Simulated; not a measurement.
# triplet CHCl3 at 4 levels

We compute a comparison of 4 runs (U-r2SCAN/6-311+G**, UB2PLYP/6-311+G**, USVWN5/6-311+G**, RPA@PBE/6-311+G**) of triplet CHCl3. 

Program for the calculation: unnamed code.

47 further runs of the same task are left out: 2 that didn't finish, 45 set aside as unsound or not needed.

**Experimental background.**

The thermochemistry is the firmest part of the record. Reference works give the standard enthalpy of formation of the gas at 298 K as −102.9 kJ/mol [3] and −103.1 kJ/mol [5], and the latter figure also appears in a third compilation [4]. The evaluated value at 0 K is −98.0 kJ/mol [3]. Complete atomisation of the gaseous molecule takes 334 kcal/mol, a figure derived from the heat of formation [16].

The compiled dipole moments are 3.47 × 10⁻³⁰ C m [7], 3.40 × 10⁻³⁰ C m [8] and 1.01 D [9], which agree to about 3%. For the first ionisation energy, reference works list 11.37 eV [2] and 11.42 ± 0.03 eV [1]. The compiled Cl–C–Cl angle is 111.3° [10].

The compiled polarisability volumes are 8.2 × 10⁻³⁰ m³ [14] and 8.50 × 10⁻²⁴ cm³ [8], or 8.2 and 8.5 Å³. Rayleigh scattering at 632.8 nm gives a polarisability anisotropy, parallel minus perpendicular, of −2.98 × 10⁻⁴⁰ C² m² J⁻¹ [7]. This is an optical-frequency quantity and is best compared with a response calculated at the same wavelength.

Gas-phase photoelectron spectroscopy places the Cl 2s level at 277.7 eV [15]. Resonant annihilation of positrons in the low-pressure gas shows that the neutral molecule binds a positron by 37 ± 3 meV; this comes from an analysis of the measured annihilation spectrum, whose data include a small correction to earlier ones [6].

The compiled C–H dissociation energy, 96 kcal/mol [11], is slightly above the usual value of about 94 kcal/mol. Zero-point motion matters for both bond-breaking energies. A static calculation omits it and so gives a larger result than the true 0 K energy, by roughly 12 kcal/mol for atomisation and 8 kcal/mol for loss of hydrogen. Thermal terms offset part of this at room temperature.

An older value of the ³⁵Cl quadrupole coupling, from microwave hyperfine structure, is 80.9 MHz in magnitude [17]. An older microwave C–Cl length of 0.1767 nm [18] is slightly longer than later determinations give.

The remaining values are doubtful as benchmarks for the free molecule. The C–H length of 0.1073 nm from the same microwave compilation [18] is short against the usual length of about 0.11 nm. The compiled proton shifts, 7.2 ppm [12] and 7.27 ppm relative to tetramethylsilane [13], match the familiar shift of chloroform in solution. They probably belong to the condensed phase, where interactions with neighbouring molecules alter the shielding.

Sources

[1] a printed reference work, on ionization potentials of molecular species
[2] a printed reference work, on gas-phase proton affinities and ionisation energies
[3] a printed reference work, on atmospheric reaction rates and gas-phase formation enthalpies
[4] a printed reference work, on thermochemistry of gases and solids in plasma processing
[5] a printed reference work, on standard enthalpies of formation and entropies
[6] "Effect of chlorination on positron binding to hydrocarbons: experiment and theory" (2021, arXiv:2104.05338)
[7] a printed reference work, on molecular polarisabilities and hyperpolarisabilities of small molecules
[8] a printed reference work, on molecular dipole moments, polarizabilities and electron affinities
[9] a printed reference work, on solvent effects in anion coordination chemistry
[10] a printed reference work, on bond angles and electron pair repulsion in molecules
[11] a printed reference work, on bond dissociation energies of gaseous molecules
[12] a printed reference work, on proton NMR shifts, units and azeotrope tables
[13] a printed reference work, on proton NMR chemical shifts and substituent effects
[14] a printed reference work, on induced dipole interactions and molecular polarizabilities
[15] a printed reference work, on core-electron binding energies of compounds by photoelectron spectroscopy
[16] a printed reference work, on atomization energies and formation heats of organic molecules
[17] a printed reference work, on nuclear quadrupole resonance coupling constants and chemical shifts
[18] a printed reference work, on microwave rotational spectra and molecular bond lengths

This is context; the session makes no direct comparison.

### 1 The system as given

CHCl3 has 5 atoms, charge 0, and is taken as a triplet. SMILES of the parent species: `ClC(Cl)Cl`. The coordinates come from a PBE0-D4/def2-TZVP relaxation. That shape belongs to the parent species and isn't relaxed for this state.

Bond lengths: Cl1–C2 1.759 Å, C2–Cl3 1.759 Å, C2–Cl4 1.759 Å, C2–H5 1.085 Å. Angles: Cl1–C2–Cl3 111.2°, Cl1–C2–Cl4 111.2°, Cl3–C2–Cl4 111.1°, Cl1–C2–H5 107.7°, Cl3–C2–H5 107.7°, Cl4–C2–H5 107.7°.

### 2 A single-point energy at U-r2SCAN/6-311+G(d,p) (run 1)

Input file molecule.yaml:

```yaml
crystal:
  periodic: [false, false, false]
  atoms:
    - {symbol: Cl, position_ang: [-0.671480, 0.393200, 1.545220]}
    - {symbol: C, position_ang: [0.050100, 0.086910, -0.029470]}
    - {symbol: Cl, position_ang: [1.233860, -1.211460, 0.056410]}
    - {symbol: Cl, position_ang: [-1.182490, -0.256800, -1.236530]}
    - {symbol: H, position_ang: [0.570000, 0.988150, -0.335650]}
basis:
  gaussian:
    orbitals: 6-311+G_st__st_-spherical.json
magnetization:
  spin_polarized: true
  initial_magnetization: 2
hamiltonian:
  xc: r2scan
accuracy: high
output: {orbitals: {seedname: orbitals}}
```

The basis set 6-311+G** is read from a file made from the Basis Set Exchange's data (not shown).

Launch:

```bash
$ dft run molecule.yaml --threads 1 --pin off --max-ram 3480MiB --events-out events.jsonl --progress --plain --runs-dir runs
```

The program printed:

```text
Warning: RAYON_NUM_THREADS=1 ignored (pool sized by the plan → 1); use --threads N
Functional definition: r2SCAN
  name "r2SCAN"
  parameter k0 = 0.174
  parameter k1 = 0.065
  parameter a1 = 4.9479
  exchange = r2scan_x(k0 = k0, k1 = k1, a1 = a1)
  correlation = r2scan_c
2019 factors; integrals over basis functions are off by at most 5.7e-9 eV
mean field evaluation 1: about -38610.0849 eV, gradient 2.6e1 eV
mean field evaluation 2: about -38599.0900 eV, gradient 5.0e1 eV
mean field evaluation 4: about -38613.1638 eV, gradient 2.3e0 eV
mean field evaluation 8: about -38613.1861 eV, gradient 3.0e-1 eV
mean field evaluation 16: about -38613.1864 eV, gradient 5.8e-4 eV
mean field evaluation 32: about -38612.5263 eV, gradient 5.2e0 eV
mean field evaluation 64: about -38612.7377 eV, gradient 4.2e-1 eV
mean field -38613.18642793 eV, -1419.0084282686 hartree, gradient 9.3e-8 eV, S^2 2.004201; 10 other end points of the search recorded, 0 dependent functions left out
reference -38613.18643973 eV, -1419.0084287022 hartree; 30, 28 occupied and 88, 90 virtual orbitals, 2019 factors
Total energy: -38613.18643973 eV, -1419.0084287022 hartree
```

It took 62 s on 1 thread of Arm Neoverse V2, shared host; peak memory 0.53 GiB.

### 3 A single-point energy at UB2PLYP/6-311+G(d,p) (run 2)

Input file job.yaml:

```yaml
crystal:
  periodic: [false, false, false]
  atoms:
    - {symbol: Cl, position_ang: [-0.671480, 0.393200, 1.545220]}
    - {symbol: C, position_ang: [0.050100, 0.086910, -0.029470]}
    - {symbol: Cl, position_ang: [1.233860, -1.211460, 0.056410]}
    - {symbol: Cl, position_ang: [-1.182490, -0.256800, -1.236530]}
    - {symbol: H, position_ang: [0.570000, 0.988150, -0.335650]}
basis:
  gaussian:
    orbitals: 6-311+G_st__st_-spherical.json
accuracy: high
output:
  orbitals: {seedname: orbitals}
correlation:
  frozen_orbitals: {C: 1, Cl: 5, H: 0}
magnetization:
  spin_polarized: true
  initial_magnetization: 2
hamiltonian:
  xc: {name: B2PLYP}
```

The basis set 6-311+G** is read from a file made from the Basis Set Exchange's data (not shown).

Launch:

```bash
$ dft run job.yaml --threads 1 --pin off --max-ram 3480MiB --events-out events.jsonl --progress --plain --runs-dir runs
```

The program printed, cut to the lines that bear on the results:

```text
Warning: RAYON_NUM_THREADS=1 ignored (pool sized by the plan → 1); use --threads N
Functional definition: B2PLYP
  name "B2PLYP"
[...]
2019 factors; integrals over basis functions are off by at most 5.7e-9 eV
[...]
mean field -38597.47117109 eV, -1418.4309032318 hartree, gradient 1.6e-8 eV, S^2 2.010335; 6 other end points of the search recorded, 0 dependent functions left out
16 core orbitals not correlated: weight in the atoms' cores, before any rotation towards them, 1.000 or more for the frozen orbitals, at most 0.000 for the correlated occupied ones
reference -38597.47119373 eV, -1418.4309040641 hartree; 14, 12 occupied and 88, 90 virtual orbitals, 2019 factors
second order -19.04014433 eV of doubles, -0.00000000 eV of singles
Total energy: -38602.61203270 eV, -1418.6198264116 hartree
```

Run time: 67 s. Hardware: 1 thread of Arm Neoverse V2, shared host; peak memory 0.6 GiB.

Run 3 isn't shown in full; the table further down has it.

### 4 The energy at RPA@PBE/6-311+G(d,p) (run 4)

Input file run.yaml:

```yaml
crystal:
  periodic: [false, false, false]
  atoms:
    - {symbol: Cl, position_ang: [-0.671480, 0.393200, 1.545220]}
    - {symbol: C, position_ang: [0.050100, 0.086910, -0.029470]}
    - {symbol: Cl, position_ang: [1.233860, -1.211460, 0.056410]}
    - {symbol: Cl, position_ang: [-1.182490, -0.256800, -1.236530]}
    - {symbol: H, position_ang: [0.570000, 0.988150, -0.335650]}
basis:
  gaussian:
    orbitals: 6-311+G_st__st_-spherical.json
magnetization:
  spin_polarized: true
  initial_magnetization: 2
hamiltonian:
  xc: pbe
correlation:
  method: rpa
  frozen_orbitals: {C: 1, Cl: 5, H: 0}
accuracy: high
```

The basis set 6-311+G** is read from a file made from the Basis Set Exchange's data (not shown).

Launch:

```bash
$ dft run run.yaml --threads 1 --pin off --max-ram 3480MiB --events-out events.jsonl --progress --plain --runs-dir runs
```

The program printed, cut to the lines that bear on the results:

```text
Warning: RAYON_NUM_THREADS=1 ignored (pool sized by the plan → 1); use --threads N
Functional definition: PBE
  name "PBE"
[...]
2019 factors; integrals over basis functions are off by at most 5.7e-9 eV
[...]
mean field -38600.05160309 eV, -1418.5257323589 hartree, gradient 7.5e-8 eV, S^2 2.001910; 12 other end points of the search recorded, 0 dependent functions left out
16 core orbitals not correlated: weight in the atoms' cores, before any rotation towards them, 1.000 or more for the frozen orbitals, at most 0.000 for the correlated occupied ones
reference -38548.56268341 eV, -1416.6335494611 hartree; 14, 12 occupied and 88, 90 virtual orbitals, 2019 factors
Total energy: -38575.05524301 eV, -1417.6071330691 hartree
```

Wall time 43 s (1 thread of Arm Neoverse V2, shared host); peak memory 0.62 GiB.

### 5 The series

```
run               level  frozen core orbitals   energy (Eh)  HOMO energy (eV)   ⟨S²⟩  wall time
  1  U-r2SCAN/6-311+G**                     –  -1419.008429             -2.41  2.004       62 s
  2   UB2PLYP/6-311+G**                    16  -1418.619826             -4.25  2.010       67 s
  3    USVWN5/6-311+G**                     –  -1414.353220             -2.36  2.001       14 s
  4   RPA@PBE/6-311+G**                    16  -1417.607133                 –  2.002       43 s
```

### 6 Outcome

| quantity | value |
| --- | --- |
| run 4: total energy | -1417.60713 Eh |
| run 4: RPA correlation energy (valence) | -973.6 mEh |
| run 4: ⟨S²⟩ of the reference determinant | 2.002 |

What this shows: Totals of different functionals can't be ranked against each other. All runs together took 3.1 min, the longest 67 s.
